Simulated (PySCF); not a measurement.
**H2Te (hydrogen telluride): SVWN5/def2-TZVPPD (core potential)**

Aim: the energy change on altering one bond length of H2Te (hydrogen telluride) at SVWN5/def2-TZVPPD (core potential), from 2 runs. The job is set up through a Python script.

The results are computed with PySCF 2.14.0.

2 further runs of the same task are left out: 2 set aside as unsound or not needed.

**What is known from experiment.**

Hydrogen telluride, H₂Te: measured properties of the free molecule

Q: How long is the Te–H bond?
A: Reference works give 1.653 Å for the gas, an r₀ value for the ground state from infrared spectroscopy [1], and 1.658 Å [5]. A third compiled figure, 169 pm [6], is old and too long; the usual length is about 1.66 Å. The two shorter values suit a general check of a computed geometry, but their 0.005 Å difference is not a fine test.

Q: What is the H–Te–H angle?
A: It is close to a right angle. Compiled values for the gas are 90.3° [2] and, for the r₀ structure, 90.2° [4]. An older value of 89.5 ± 1° [3] covers both within its uncertainty.

Q: What are the rotational constants?
A: For the ground vibrational level, a reference work lists A₀ = 6.248, B₀ = 6.097 and C₀ = 3.036 cm⁻¹ [4]. A₀ and B₀ differ by only 0.151 cm⁻¹, so the molecule is close to an oblate symmetric top.

Q: Where does the bending vibration lie?
A: The compiled value for ν₂ in the electronic ground state, X ¹A₁, is 860.79 cm⁻¹, from infrared spectroscopy of the gas [1]. This is an observed, anharmonic frequency; a calculated harmonic one should lie higher, by roughly 2 %.

Q: How much energy removes the first electron?
A: The first ionisation potential is 9.138 eV, a reference-work value taken from the limit of a Rydberg series in the ultraviolet absorption of the gas [1]. The matching calculated quantity is the energy difference between ion and molecule, not an orbital energy.

Sources

[1] a printed reference work, on molecular constants of electronic states of triatomic hydrides
[2] a printed reference work, on bond lengths and angles of gas-phase molecules
[3] a printed reference work, on bond angles and ionic crystal lattice energies
[4] a printed reference work, on rotational constants and geometry of small molecules
[5] a printed reference work, on equilibrium geometries of small hydride molecules
[6] a printed reference work, on bonding and hybridisation in main-group hydrides

This is context; the session makes no direct comparison.

### Step 1. Starting point

H2Te has 3 atoms, charge 0, and is taken as a singlet. SMILES: `[TeH2]`. The coordinates come from a PBE0-D4/def2-TZVP relaxation.

Bond lengths: Te1–H2 1.656 Å, Te1–H3 1.656 Å. Angles: H2–Te1–H3 90.4°.

### Step 2. A single-point energy at SVWN5/def2-TZVPPD (core potential)

The input, calc.py:

```python
# [TeH2]
from pyscf import gto, dft

system = gto.M(
    atom='Te 0.579000 -0.464000 0.259000; H 0.251700 1.159200 0.266100; H -0.841600 -0.760100 -0.538300',
    ecp={'Te': 'def2-svp'},
    verbose=3,
    basis='def2-tzvppd',
    max_memory=1860,
)

mf = dft.RKS(system)
mf.xc = 'svwn'
mf.conv_tol = 1e-10
mf.grids.level = 5
mf.kernel()
if not mf.converged:
    mf = mf.newton().run(mf.mo_coeff, mf.mo_occ)

e_tot = mf.e_tot
print('E = %.10f Eh' % e_tot)
```

Launch:

```sh
$ OMP_NUM_THREADS=1 python calc.py
```

The log of the run:

```text
converged SCF energy = -268.806066562785
E = -268.8060665628 Eh
```

It took 9.6 s on 1 thread of Intel Xeon at 2.50GHz (Skylake/Cascade Lake), shared host; peak memory 0.3 GiB.

### Step 3. The distorted shape

The input, calc.py:

```python
from pyscf import gto, dft

system = gto.Mole()
system.atom = '''
Te   0.742645  -1.275574   0.255450
H    0.251700   1.159200   0.266100
H   -0.677955  -1.571674  -0.541850
'''
system.max_memory = 1860
system.basis = 'def2-tzvppd'
system.verbose = 4
system.ecp = {'Te': 'def2-svp'}
system.spin = 0
system.charge = 0
system.build()

myscf = dft.RKS(system)
myscf.xc = 'svwn'
myscf.conv_tol = 1e-10
myscf.grids.level = 5
myscf.kernel()
if not myscf.converged:
    myscf = myscf.newton().run(myscf.mo_coeff, myscf.mo_occ)

e_tot = myscf.e_tot
print('E(%s) = %.9f' % ('SVWN5', e_tot))
```

Launch:

```sh
$ OMP_NUM_THREADS=1 python calc.py
```

The log of the run:

```text
PySCF version 2.14.0

[INPUT] num. atoms = 3
[INPUT] num. electrons = 26
[INPUT] charge = 0
[INPUT] spin (= nelec alpha-beta = 2S) = 0
[INPUT] symmetry False subgroup None
[INPUT] Mole.unit = angstrom
[INPUT] Symbol           X                Y                Z      unit          X                Y                Z       unit  Magmom
[INPUT]  1 Te     0.742645000000  -1.275574000000   0.255450000000 AA    1.403395657778  -2.410485511616   0.482730538520 Bohr   0.0
[INPUT]  2 H      0.251700000000   1.159200000000   0.266100000000 AA    0.475644065553   2.190570523596   0.502856121747 Bohr   0.0
[INPUT]  3 H     -0.677955000000  -1.571674000000  -0.541850000000 AA   -1.281149274780  -2.970033417100  -1.023948100596 Bohr   0.0

nuclear repulsion = 12.9603252563302
number of shells = 33
number of NR pGTOs = 139
number of NR cGTOs = 93
basis = def2-tzvppd
ecp = {'Te': 'def2-svp'}

******** <class 'pyscf.dft.rks.RKS'> ********
method = RKS
initial guess = minao
damping factor = 0
level_shift factor = 0
DIIS = <class 'pyscf.scf.diis.CDIIS'>
diis_start_cycle = 1
diis_space = 8
diis_damp = 0
SCF conv_tol = 1e-10
SCF conv_tol_grad = None
SCF max_cycles = 50
direct_scf = True
direct_scf_tol = 1e-13
XC library pyscf.dft.libxc version 7.0.0
    S. Lehtola, C. Steigemann, M. J.T. Oliveira, and M. A.L. Marques.,  SoftwareX 7, 1–5 (2018)
XC functionals = svwn
    P. A. M. Dirac.,  Math. Proc. Cambridge Philos. Soc. 26, 376 (1930)
    F. Bloch.,  Z. Phys. 57, 545 (1929)
    S. H. Vosko, L. Wilk, and M. Nusair.,  Can. J. Phys. 58, 1200 (1980)
radial grids:
    Treutler-Ahlrichs [JCP 102, 346 (1995); DOI:10.1063/1.469408] (M4) radial grids

becke partition: Becke, JCP 88, 2547 (1988); DOI:10.1063/1.454033
pruning grids: <function nwchem_prune>
grids dens level: 5
symmetrized grids: False
atomic radii adjust function: <function treutler_atomic_radii_adjust>
small_rho_cutoff = 0
Set gradient conv threshold to 1e-05
Initial guess from minao.
tot grids = 93904
init E= -227.044220394348
  HOMO = -0.926259985784181  LUMO = -0.562254290390057  gap/eV = 9.90510
cycle= 1 E= -266.326892120109  delta_E= -39.3  |g|= 3.59  |ddm|= 28.3
  HOMO = 0.0153068498378559  LUMO = 0.0202704990559477  gap/eV = 0.13507
cycle= 2 E= -262.816643639732  delta_E= 3.51  |g|= 5.56  |ddm|= 10.5
  HOMO = -0.264879737179442  LUMO = -0.137442206864829  gap/eV = 3.46775
cycle= 3 E= -268.592586501199  delta_E= -5.78  |g|= 0.535  |ddm|= 5.28
  HOMO = -0.143298628405875  LUMO = -0.127475150287584  gap/eV = 0.43058
cycle= 4 E= -268.219122148866  delta_E= 0.373  |g|= 1.08  |ddm|= 1.76
  HOMO = -0.182195193737432  LUMO = -0.147416310573315  gap/eV = 0.94638
cycle= 5 E= -268.695483230256  delta_E= -0.476  |g|= 0.257  |ddm|= 1.15
  HOMO = -0.209384191201521  LUMO = -0.155108243416673  gap/eV = 1.47692
cycle= 6 E= -268.730051490476  delta_E= -0.0346  |g|= 0.0812  |ddm|= 0.442
  HOMO = -0.206414796615273  LUMO = -0.163535705900252  gap/eV = 1.16680
cycle= 7 E= -268.731528162877  delta_E= -0.00148  |g|= 0.058  |ddm|= 0.176
  HOMO = -0.208244535539316  LUMO = -0.162981876739511  gap/eV = 1.23166
cycle= 8 E= -268.733141154952  delta_E= -0.00161  |g|= 0.0276  |ddm|= 0.0433
  HOMO = -0.209421143675519  LUMO = -0.162724442980915  gap/eV = 1.27068
cycle= 9 E= -268.733532501038  delta_E= -0.000391  |g|= 0.00933  |ddm|= 0.0257
  HOMO = -0.21006791456634  LUMO = -0.162795871840983  gap/eV = 1.28634
cycle= 10 E= -268.733580941357  delta_E= -4.84e-05  |g|= 0.000896  |ddm|= 0.012
  HOMO = -0.210191565404875  LUMO = -0.162888832912029  gap/eV = 1.28717
cycle= 11 E= -268.733581324431  delta_E= -3.83e-07  |g|= 0.000153  |ddm|= 0.00142
  HOMO = -0.210178298480406  LUMO = -0.162864828054333  gap/eV = 1.28747
cycle= 12 E= -268.733581335437  delta_E= -1.1e-08  |g|= 4.31e-05  |ddm|= 0.000279
  HOMO = -0.210176694859941  LUMO = -0.162864894310616  gap/eV = 1.28742
cycle= 13 E= -268.733581336168  delta_E= -7.31e-10  |g|= 3.5e-06  |ddm|= 5.64e-05
  HOMO = -0.210176426511084  LUMO = -0.162864485716694  gap/eV = 1.28742
cycle= 14 E= -268.733581336173  delta_E= -4.89e-12  |g|= 5e-07  |ddm|= 5.37e-06
  HOMO = -0.210176452877007  LUMO = -0.162864624753809  gap/eV = 1.28742
Extra cycle  E= -268.733581336169  delta_E= 3.24e-12  |g|= 1.23e-06  |ddm|= 2.14e-06
converged SCF energy = -268.733581336169
E(SVWN5) = -268.733581336
```

Run time: 11 s. Hardware: 1 thread of Intel Xeon at 2.50GHz (Skylake/Cascade Lake), shared host; peak memory 0.3 GiB.

### Step 4. Results

Level: SVWN5/def2-TZVPPD (core potential).

| quantity | value |
| --- | --- |
| first shape: total energy | -268.80607 Eh |
| first shape: dipole moment | 0.22 D |
| first shape: HOMO energy | -5.67 eV |
| first shape: LUMO energy | -1.68 eV |
| first shape: HOMO–LUMO gap | 3.99 eV |
| distorted shape: total energy | -268.73358 Eh |
| distorted shape: dipole moment | 0.31 D |
| distorted shape: HOMO energy | -5.72 eV |
| distorted shape: LUMO energy | -4.43 eV |
| distorted shape: HOMO–LUMO gap | 1.29 eV |
| energy change with the Te1–H2 bond stretched from 1.656 to 2.484 Å | 1.972 eV |

**Reading.** One bond (distorted shape) is far stretched, which a spin-restricted single reference describes badly; a broken-symmetry solution may lie lower. With the Te1–H2 bond stretched from 1.656 to 2.484 Å the energy rises by 1.97 eV (190 kJ/mol). The first shape isn't relaxed at this level, so the change isn't measured from a minimum. A restricted reference can't describe the breaking bond well at this length.
